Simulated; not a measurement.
# Lu: relaxing cell and atoms

Aim: for Lu, one run (relaxing cell and atoms).

Computed with an electronic-structure code (DFT LDA, scalar-relativistic, plane waves, PAW, unless a step's input says otherwise).

**Experimental background.**

The values below are compiled ones from reference works and refer to bulk metal. The hcp phase is the stable form of lutetium at ambient pressure.

At 297 K the lattice constants are a = 3.5052 Å and c = 5.5494 Å [1], so the axial ratio lies below the ideal value for close-packed spheres. Thermal expansion, much stronger along c than along a, and zero-point motion make this cell larger than a static one, by roughly 0.3 % in mean length.

The density is given as 9.842 g/cm³ [3], as 9.84 g/cm³ [4], and as 9.842 g/cm³ at 20 °C [5]. These figures differ only in rounding, and they match the density implied by the cell. Because reference works often copy one another, the agreement is not independent confirmation.

The standard entropy at 298 K is 51.0 J/(mol K) [6]. The 4f shell of lutetium is full, so this entropy contains no contribution from disordered 4f moments. The standard enthalpy of sublimation to gaseous atoms is 427.6 kJ/mol [7].

The bulk modulus at room temperature is 47.6 GPa [2].

Lutetium readily dissolves hydrogen, which expands the lattice, so measured values depend on the purity of the metal. The compiled values suit a general comparison with calculation better than a fine test.

Sources

[1] a printed reference work, on crystal structure data of rare earth metals
[2] a printed reference work, on magnetic and structural properties of rare earth metals
[3] a printed reference work, on physical and magnetic constants of rare-earth metals
[4] a printed reference work, on magnetic properties of rare earth metals
[5] a printed reference work, on unit conversions and physical properties of metals
[6] a printed reference work, on thermodynamic properties of rare-earth metals
[7] a printed reference work, on standard thermodynamic properties of inorganic substances

The values used for the comparison:

From a printed reference work, data compilation, for a bulk crystal of Lu at 297 K: lattice constant a 3.5052 Å; lattice constant c 5.5494 Å.

The results are compared with them further down.

## Step 1: Starting point

It takes space group P6_3/mmc (No. 194, hexagonal). Conventional cell: a = 3.503 Å, b = 3.503 Å, c = 5.551 Å, α = 90.00°, β = 90.00°, γ = 120.00°. Around Lu (site symmetry -6m2) lie 12 Lu at 3.43 to 3.50 Å.

As a file:

```cif
data_structure
_symmetry_space_group_name_H-M 'P 1'
_symmetry_Int_Tables_number 1
_cell_length_a 3.5031
_cell_length_b 3.5031
_cell_length_c 5.5509
_cell_angle_alpha 90.000
_cell_angle_beta 90.000
_cell_angle_gamma 120.000
_cell_volume 58.99
loop_
_atom_site_label
_atom_site_type_symbol
_atom_site_fract_x
_atom_site_fract_y
_atom_site_fract_z
_atom_site_occupancy
Lu1 Lu 0.33333 0.66667 0.25000 1
Lu2 Lu 0.66667 0.33333 0.75000 1
```

The structure rests on an entry of the Crystallography Open Database; cell or positions may have been set otherwise for this series.

## Step 2: Relaxing cell and atoms: Lu, no spin

input.yaml

```yaml
crystal:
  lattice:
    - [3.5031, 0.0, 0.0]
    - [-1.75155, 3.033773592, 0.0]
    - [0.0, 0.0, 5.5509]
  atoms:
    - { symbol: Lu, position: [0.3333333333, 0.6666666667, 0.25] }
    - { symbol: Lu, position: [0.6666666667, 0.3333333333, 0.75] }
scf:
  occupations: { method: methfessel_paxton, width: 0.1 }
output:
  forces: true
  stress: true
  eigenvalues: true
  write_density: true
  write_potential: true
  elf: true
  volumetric_format: npy
kpoints:
  mp_grid: { grid: [15, 15, 10] }
hamiltonian:
  xc: lda
relax:
  f_tol: 0.01
  adjacent_minimum: "off"
  cell: { stress_tol: 0.05 }
```

Command:

```console
dft run input.yaml --threads 1 --pin off --max-ram 3072MiB --backend cpu --events-out ev --progress --plain --runs-dir out
```

The log of the run, shortened:

```text
Warning: RAYON_NUM_THREADS=1 ignored (pool sized by the plan → 1); use --threads N
band count auto-derived: 31 (N_el = 50.0; filled up to band 25; 30 by the electrons, moments and atoms)
[...]
Pseudopotentials: kind: paw
Pseudopotential: Lu, paw, valence charge 25, recommended cutoff 420 eV (normal), Lu.paw
Functional definition: SPW92
[...]
Crystal: 2 atoms, lattice volume = 58.993 Å³
Basis set: ecut = 420 eV, 1117 PW (Γ)
Bands: 31, of which v1, the nominal top of the filled ones, is band 25 counted from 1 (24 counted from 0)
Symmetry: 24 space group operations
Space group: P63/mmc (ITA 194), of the structure as read, at distance tolerance 3.9e-5 Å
k-points: 162 of 2250
[...]
SCF iter   1: F=—  HF=-28985.850978 eV  |F-HF|=—  |Δ(HF+E_count)|=         —  Δρ=3.46e-3  dr2=3.11e-3  ethr=1.77e-3  ⟨swp⟩=5.1  Hψ=21532  notcnv=0
[...]
relax step   1: F+E_penalty+E_count = -28985.84599267 eV  Δ(F+E_penalty+E_count) = +0.000e0 eV  max|allowed force component| = 8.789e-17 eV/Å  Δτ_max = 0.0000 Å  P = -5.674 GPa  Ω = 58.993 Å³  (8 SCF iters, dr2 threshold 1.00e-7 eV, accepted)
[...]
relax step   4: F+E_penalty+E_count = -28985.98876334 eV  Δ(F+E_penalty+E_count) = +1.658e-6 eV  max|allowed force component| = 1.480e-16 eV/Å  Δτ_max = 0.0000 Å  P = +0.002 GPa  Ω = 51.946 Å³  energy of the carried Pulay correction = +1.687e-3 eV  (4 SCF iters, dr2 threshold 1.33e-8 eV, accepted)
[...]
relax step   5: F+E_penalty+E_count = -28985.98757364 eV  Δ(F+E_penalty+E_count) = +1.190e-3 eV  max|allowed force component| = 1.619e-16 eV/Å  Δτ_max = 0.0000 Å  P = -0.020 GPa  Ω = 51.946 Å³  stress off target by 2.48e-2 GPa  SCF on the basis re-selected at this cell (its energy is not [...]
SCF converged after 7 iterations
Stability not checked: this state was not tested for a lower state beside it, because cold or Methfessel-Paxton smearing, or corrected tetrahedra, fill the levels in a way that the test cannot read (fill_not_monotonic; see scf.lower_state_search)
Free energy (F): -28985.987574 eV
[...]
E sigma→0 (E₀):  -28985.987555 eV
Entropy (-TS):   -0.000073 eV (-0.036 meV/atom)
Fermi energy:    15.244880 eV
[...]
--- Forces (eV/Å), atoms counted from 1 ---
  atom   1  Lu    -0.00000000    -0.00000000    -0.00000000
  atom   2  Lu     0.00000000     0.00000000     0.00000000
[...]
--- Stress (GPa, compression-positive) ---
       -0.017296       0.000000      -0.000000
        0.000000      -0.017296      -0.000000
       -0.000000      -0.000000      -0.024847
  P = ⅓ Tr σ = -0.0198 GPa (-0.198 kbar)
--- Band table (eV; the first three rows and the last of 162) ---
[...]
--- Relaxed structure (4 steps of the walk, 4 accepted, 1 SCFs on fresh bases) ---
  F+E_penalty+E_count = -28985.98757364 eV   max|allowed force component| = 1.619e-16 eV/Å   (the final SCF, on the basis selected at the relaxed cell)
  cell:  # Å, volume = 51.9460 Å³
    - [3.381433499421103, 0.0, -1.1554080608887348e-33]
    - [-1.6907167497105515, 2.9284073117063887, 7.778265769377598e-34]
    - [-1.830822587189743e-33, 3.6616451743794863e-34, 5.245897464131516]
  atoms:
    - { symbol: Lu, position: [0.33333333333333326, 0.6666666666666665, 0.25] }
    - { symbol: Lu, position: [0.6666666666666665, 0.33333333333333326, 0.7500000000000001] }
```

Wall time 80 s (1 thread of Intel Xeon Platinum 8375C at 2.90GHz (Ice Lake), shared host); peak memory 0.56 GiB.

The steps of the relaxation:

```csv
step,E - E(step 1) (eV/cell),largest force component (eV/Å),pressure (GPa),volume (Å³)
1,0.0000,0.0000,-5.67,58.99
2,-0.1422,0.0000,-0.30,52.23
3,-0.1428,0.0000,0.06,51.89
4,-0.1428,0.0000,0.00,51.95
5,-0.1416,0.0000,-0.02,51.95
```

Step 1 is the start. Step 5 repeats the geometry before it on a plane-wave basis chosen anew for that cell, so its energy need not be comparable with the rows above.

|  | before | after | change |
| --- | --- | --- | --- |
| a (Å) | 3.503 | 3.381 | -3.5 % |
| b (Å) | 3.503 | 3.381 | -3.5 % |
| c (Å) | 5.551 | 5.246 | -5.5 % |
| volume (Å³/atom) | 29.50 | 25.97 | -11.9 % |
| shortest distance (Å) | 3.434 | 3.270 | -4.8 % |
| space group (0.01 Å) | P6_3/mmc | P6_3/mmc | same |

Forces and stress were held to the start's 24 operations: a distortion of lower symmetry was not tested.

Density in a lattice plane of the grid's cell (edges 3.38 and 5.25 Å, at 0.333 of the third edge), which holds Lu.

Ten even steps from '0' (0.12 e/Å³) to '9' (39.83 e/Å³):
```
0000000000000000
0000000000000000
0000000001221000
0000000013664200
0000000025996200
0000000013664200
0000000001221000
0000000000000000
0000000000000000
0000000000000000
0000000000000000
0000000000000000
0000000000000000
0000000000000000
0000000000000000
0000000000000000
0000000000000000
0000000000000000
0000000000000000
0000000000000000
```
Columns run along the first of these edges and rows up along the second, over one cell in 16 and 20 even steps from the bottom left corner. Atoms in the plane (fractional): Lu at (0.67, 0.75).

ELF in the same plane.

Ten even steps from '0' (0.12) to '9' (0.86):
```
1244310001121000
0133200135666410
0022100379999851
0011002699999973
0001002799999984
0011002699999973
0022101379999851
0133200135666310
1244310001111000
2222221100000011
1100111223333321
0000000134555421
0000000125665310
0122100024665300
0123210024665200
0122100024665300
0000000125665310
0000000134555421
1100111223333221
2222221100000011
```
Columns run along the first of these edges and rows up along the second, over one cell in 16 and 20 even steps from the bottom left corner. Atoms in the plane (fractional): Lu at (0.67, 0.75).

Both are smooth fields of the valence electrons: close to the nuclei they are not physical.

The highest ELF values outside the cores: 0.73 between the atoms, 2.4 Å from Lu.

## Step 3: Summary of results

| step | volume (Å³/atom) | pressure (GPa) | energy (eV) | gap on the mesh (eV) | time |
| --- | --- | --- | --- | --- | --- |
| 2 | 25.97 | 0.0 | -28985.988 | 0.00 | 80 s |

```
            quantity                                                                       value
relaxed cell, step 2  a = 3.381 Å, b = 3.381 Å, c = 5.246 Å, α = 90.00°, β = 90.00°, γ = 120.00°
```

What this shows: Against the measured lattice constant a of Lu, 3.5052 Å (297 K; a printed reference work, data compilation), the calculated 3.381 Å is off by -3.5 %. Against the measured lattice constant c of Lu, 5.5494 Å (297 K; a printed reference work, data compilation), the calculated 5.246 Å is off by -5.5 %. That is the cell relaxed with LDA, without thermal expansion or zero-point motion. The runs treat Lu without spin-orbit coupling.
